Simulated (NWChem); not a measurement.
# CH3N (SMILES C=N): levels of theory compared

Aim: a comparison of 4 runs (B2PLYP/cc-pVTZ, CAM-B3LYP/cc-pVTZ, M06-2X/cc-pVTZ, wB97X/cc-pVTZ) of CH3N. 

Program for the calculation: NWChem 7.3.0.

**What is known from experiment.**

The vibrational fundamentals are the best established values. They were measured by infrared absorption at $3.2\ \mathrm{K}$ on molecules isolated in solid para-hydrogen [2]. The matrix was deposited from methylamine, $\mathrm{Cl_2}$ and para-hydrogen, then photolysed to release Cl atoms and irradiated in the infrared [2]. Nine lines were assigned to methanimine, whose spectrum in this host was already known [2]; they match the nine modes of the molecule.

The N–H stretch lies at $3260.2\ \mathrm{cm^{-1}}$ and the two C–H stretches at $3022.4$ and $2912.1\ \mathrm{cm^{-1}}$ [2]. The C=N stretch is at $1637.4\ \mathrm{cm^{-1}}$, the $\mathrm{CH_2}$ scissor at $1450.2\ \mathrm{cm^{-1}}$ and the H–N–C bend at $1343.3\ \mathrm{cm^{-1}}$ [2]. The three lowest fundamentals are at $1125.1$, $1060.3$ and $1056.9\ \mathrm{cm^{-1}}$ [2]. The last two are an in-plane and an out-of-plane mode, so they are better matched by symmetry than by order.

Para-hydrogen perturbs the molecule little, and the gas-phase band origins lie within about $3\ \mathrm{cm^{-1}}$ of these lines. Anharmonicity matters far more: harmonic wavenumbers lie above the fundamentals, by roughly $100$ to $200\ \mathrm{cm^{-1}}$ for the N–H and C–H stretches and by some tens or less for the other modes.

The geometry comes from reference works and is not a fine test of a calculation. The C=N bond length is $1.273\ \mathrm{Å}$ and the N–H length $1.023\ \mathrm{Å}$ [4]; the H–N–C angle is $110.5^\circ$ [3].

The compiled first ionisation energy is $9.9\ \mathrm{eV}$ [1]. This is close to the known adiabatic threshold; the vertical energy is higher by about half an electronvolt.

The separate C–H lengths are doubtful. An older structure gives $1.081\ \mathrm{Å}$ for the bond anti to N–H and $1.103\ \mathrm{Å}$ for the syn bond [4]. The syn bond is indeed the longer, but the difference of $0.022\ \mathrm{Å}$ is several times too large. Their mean, $1.092\ \mathrm{Å}$, is the safer figure for comparison.

Sources

[1] a printed reference work, on gas-phase proton affinities and ionisation energies
[2] "A chemical link between methylamine and methylene imine and implications for interstellar glycine formation" (2022, doi:10.1038/s42004-022-00677-5)
[3] a printed reference work, on equilibrium geometries of small hydride molecules
[4] a printed reference work, on calculated and experimental geometries of small molecules

This is context; the session makes no direct comparison.

### 1 The structure to begin with

CH3N has 5 atoms, charge 0, and is taken as a singlet. As SMILES, `C=N`. The shape is that of a PBE0-D4/def2-TZVP optimisation.

Bond lengths: C1–N2 1.261 Å, C1–H3 1.096 Å, C1–H4 1.092 Å, N2–H5 1.021 Å. Angles: C1–N2–H5 111.0°, N2–C1–H3 124.9°, N2–C1–H4 118.8°, H3–C1–H4 116.3°.

### 2 A single-point energy at B2PLYP/cc-pVTZ (run 1)

nw.nw

```
echo
start nw
memory total 2200 mb
geometry units angstrom noautosym nocenter noautoz
  C       -0.037200      -0.386500       0.038000
  N        0.623200       0.654300      -0.225900
  H       -1.090200      -0.400600       0.342700
  H        0.457500      -1.356900      -0.036200
  H        0.046700       1.489800      -0.118600
end
basis spherical bse
  * library cc-pVTZ
end
dft
  xc hfexch 0.53 becke88 0.47 lyp 0.73 mp2 0.27
  dftmp2 semidirect
  mult 1
  grid fine
  convergence energy 1e-08
  iterations 100
  mulliken
end
mp2
  freeze core 2
end
task dft energy
```

Started as:

```
$ nwchem nw.nw > nw.out
```

Output:

```text
[...]
          Wavefunction type:  closed shell.
          No. of atoms     :     5
          No. of electrons :    16
[...]
          Charge           :     0
          Spin multiplicity:     1
[...]
          AO basis - number of functions:   102
[...]
              XC Information
              --------------
                     Hartree-Fock (Exact) Exchange  0.530
                    Becke 1988 Exchange Functional  0.470
              Lee-Yang-Parr Correlation Functional  0.730
[...]
 d= 0,ls=0.0,diis     1    -94.4234992176 -1.27D+02  4.59D-03  3.14D-01     3.3
[...]
 d= 0,ls=0.0,diis    10    -94.4627699096 -2.74D-09  3.15D-07  2.29D-09    35.5
         Total DFT energy =      -94.462769909578
      One electron energy =     -192.277644042506
           Coulomb energy =       77.975233513638
    Exchange-Corr. energy =      -13.212278960100
 Nuclear repulsion energy =       33.051919579389
[...]
      Total Density - Mulliken Population Analysis
     ---------------------------------------------
    Atom       Charge   Shell Charges
 -----------   ------   -------------------------------------------------------
    1 C    6     6.08   1.96  0.18  0.81  0.34  0.84  1.35  0.52  0.03  0.05  0.01
    2 N    7     7.26   1.95  0.22  0.94  0.47  0.99  1.70  0.93  0.01  0.04  0.00
    3 H    1     0.92   0.27  0.50  0.12  0.01  0.01  0.00
    4 H    1     0.89   0.27  0.49  0.10  0.01  0.01  0.00
    5 H    1     0.85   0.27  0.45  0.07  0.01  0.04  0.00
[...]
  Basis functions       =    102
[...]
```

Run time: 41 s. Hardware: 1 thread of Intel Xeon Platinum 8259CL at 2.50GHz (Skylake/Cascade Lake), shared host; peak memory 0.22 GiB.

### 3 Energy and gradient at CAM-B3LYP/cc-pVTZ (run 2)

struct.xyz

```xyz
5

C     -0.037200    -0.386500     0.038000
N      0.623200     0.654300    -0.225900
H     -1.090200    -0.400600     0.342700
H      0.457500    -1.356900    -0.036200
H      0.046700     1.489800    -0.118600
```

run.py

```python
from ase.io import read
from ase.calculators.nwchem import NWChem

molecule = read('struct.xyz')

calc = NWChem(
    label='struct',
    theory='dft',
    memory='2200 mb',
    basis='cc-pVTZ',
    basispar='spherical bse',
    dft={'xc': 'xcamb88 1.00 lyp 0.81 vwn_5 0.19 hfexch 1.00', 'cam': '0.33 cam_alpha 0.19 cam_beta 0.46', 'mult': '1', 'grid': 'fine', 'convergence': 'energy 1e-08', 'direct': None, 'iterations': '100', 'mulliken': None},
)
molecule.calc = calc

forces = molecule.get_forces()
e = molecule.get_potential_energy()
print(f"E = {e:.6f} eV")
print("forces (eV/A):")
for s, f in zip(molecule.symbols, forces):
    print(f"{s:2s} {f[0]:10.5f} {f[1]:10.5f} {f[2]:10.5f}")
print("dipole (e A):", molecule.get_dipole_moment().round(4))
```

Started as:

```
$ export ASE_NWCHEM_COMMAND="nwchem PREFIX.nwi > PREFIX.nwo"
$ python run.py
```

Output:

```text
E = -2574.632720 eV
forces (eV/A):
C     0.05692    0.03749   -0.01897
N    -0.16985   -0.09040    0.05528
H     0.12244    0.01954   -0.03677
H    -0.05430    0.08721    0.00951
H     0.04479   -0.05389   -0.00905
dipole (e A): [-0.3883 -0.0856  0.118 ]
```

The calculator wrote struct.nwi:

```
title "struct"

permanent_dir struct

scratch_dir struct

start struct

geometry units angstrom nocenter noautosym noautoz
  C  -3.7199999999999997e-02 -3.8650000000000001e-01 3.7999999999999999e-02
  N  6.2319999999999998e-01 6.5429999999999999e-01 -2.2589999999999999e-01
  H  -1.0902000000000001e+00 -4.0060000000000001e-01 3.4270000000000000e-01
  H  4.5750000000000002e-01 -1.3569000000000000e+00 -3.6200000000000003e-02
  H  4.6699999999999998e-02 1.4898000000000000e+00 -1.1860000000000000e-01
end

memory 2200 mb

basis spherical bse noprint
   * library cc-pVTZ
end

dft
  xc xcamb88 1.00 lyp 0.81 vwn_5 0.19 hfexch 1.00
  cam 0.33 cam_alpha 0.19 cam_beta 0.46
  mult 1
  grid fine
  convergence energy 1e-08
  direct
  iterations 100
  mulliken
end

task dft gradient
```

struct.nwo, shortened:

```text
[...]
         Total DFT energy =      -94.616008091386
[...]
  wavefunction    = closed shell
[...]
                         DFT ENERGY GRADIENTS
    atom               coordinates                        gradient
                 x          y          z           x          y          z
   1 C      -0.070298  -0.730379   0.071810   -0.001107  -0.000729   0.000369
   2 N       1.177677   1.236448  -0.426889    0.003303   0.001758  -0.001075
   3 H      -2.060179  -0.757024   0.647609   -0.002381  -0.000380   0.000715
   4 H       0.864550  -2.564169  -0.068408    0.001056  -0.001696  -0.000185
   5 H       0.088250   2.815314  -0.224122   -0.000871   0.001048   0.000176
[...]
```

Wall time 3.5 min (1 thread of Intel Xeon Platinum 8259CL at 2.50GHz (Skylake/Cascade Lake), shared host); peak memory 0.11 GiB.

Run 3 isn't shown in full; the table further down has it.

### 4 Energy and forces at wB97X/cc-pVTZ (run 4)

mol.nw

```
echo
start mol
title "CH3N wB97X"
memory stack 880 mb heap 220 mb global 1100 mb

geometry units angstroms noautosym nocenter noautoz
C     -0.037200    -0.386500     0.038000
N      0.623200     0.654300    -0.225900
H     -1.090200    -0.400600     0.342700
H      0.457500    -1.356900    -0.036200
H      0.046700     1.489800    -0.118600
end

basis spherical bse
* library cc-pVTZ
end

dft
xc wb97x
grid fine
convergence energy 1e-08
maxiter 100
mulliken
end

task dft gradient
```

Started as:

```
$ nwchem mol.nw > mol.out
```

Output:

```text
[...]
          Wavefunction type:  closed shell.
          No. of atoms     :     5
          No. of electrons :    16
[...]
          Charge           :     0
          Spin multiplicity:     1
[...]
          AO basis - number of functions:   102
[...]
              XC Information
              --------------
                       wb97x  Method XC Functional
                     Hartree-Fock (Exact) Exchange  1.000
                         wb97x Exchange Functional  1.000
                      wb97x Correlation Functional  1.000
[...]
 d= 0,ls=0.0,diis     1    -94.5935890584 -1.28D+02  4.29D-03  3.67D-01    11.2
[...]
 d= 0,ls=0.0,diis    10    -94.6349127174 -3.95D-09  5.56D-07  1.77D-09   142.4
         Total DFT energy =      -94.634912717381
      One electron energy =     -192.342121141645
           Coulomb energy =       78.039771117898
    Exchange-Corr. energy =      -13.384482273024
 Nuclear repulsion energy =       33.051919579389
[...]
      Total Density - Mulliken Population Analysis
     ---------------------------------------------
    Atom       Charge   Shell Charges
 -----------   ------   -------------------------------------------------------
    1 C    6     6.12   1.97  0.18  0.79  0.37  0.85  1.35  0.52  0.02  0.05  0.01
    2 N    7     7.24   1.96  0.23  0.92  0.46  1.01  1.69  0.93  0.01  0.04  0.00
    3 H    1     0.91   0.27  0.50  0.12  0.01  0.01  0.00
    4 H    1     0.88   0.28  0.48  0.10  0.01  0.01  0.00
    5 H    1     0.85   0.27  0.45  0.07  0.01  0.04  0.00
[...]
  wavefunction    = closed shell
[...]
                         DFT ENERGY GRADIENTS
    atom               coordinates                        gradient
                 x          y          z           x          y          z
   1 C      -0.070298  -0.730379   0.071810    0.000903   0.001369  -0.000359
   2 N       1.177677   1.236448  -0.426889    0.000886  -0.001557  -0.000144
   3 H      -2.060179  -0.757024   0.647609   -0.001760  -0.000530   0.000546
   4 H       0.864550  -2.564169  -0.068408    0.000633  -0.001216  -0.000097
   5 H       0.088250   2.815314  -0.224122   -0.000662   0.001934   0.000053
[...]
```

It took 4 min on 1 thread of Intel Xeon Platinum 8259CL at 2.50GHz (Skylake/Cascade Lake), shared host; peak memory 0.11 GiB.

### 5 Overview of the runs

```
run              level      task  frozen core orbitals  energy (Eh)  dipole moment (D)  HOMO energy (eV)  LUMO energy (eV)  wall time
  1     B2PLYP/cc-pVTZ    energy                     2   -94.584678               2.04             -9.22              1.29       41 s
  2  CAM-B3LYP/cc-pVTZ  gradient                     –   -94.616008               1.99             -9.19              0.91    3.5 min
  3     M06-2X/cc-pVTZ  gradient                     –   -94.618957               1.99                 –                 –       52 s
  4      wB97X/cc-pVTZ  gradient                     –   -94.634913               2.01            -10.22              2.07      4 min
```

### 6 Summary of results

| quantity | value |
| --- | --- |
| run 4: total energy | -94.63491 Eh |
| run 4: dipole moment | 2.01 D |
| run 4: HOMO energy | -10.22 eV |
| run 4: LUMO energy | 2.07 eV |
| run 4: HOMO–LUMO gap | 12.29 eV |
| run 4: largest force on an atom | 0.105 eV/Å |

**Reading.** The dipole moment (its size) runs from 1.99 D (M06-2X/cc-pVTZ) to 2.04 D (B2PLYP/cc-pVTZ). A double hybrid's value is that of its SCF part. Over runs 1, 2, 4 the HOMO–LUMO gap runs from 10.10 eV (CAM-B3LYP/cc-pVTZ) to 12.29 eV (wB97X/cc-pVTZ). Totals of different functionals can't be ranked against each other. All runs together took 9 min, the longest 4 min.
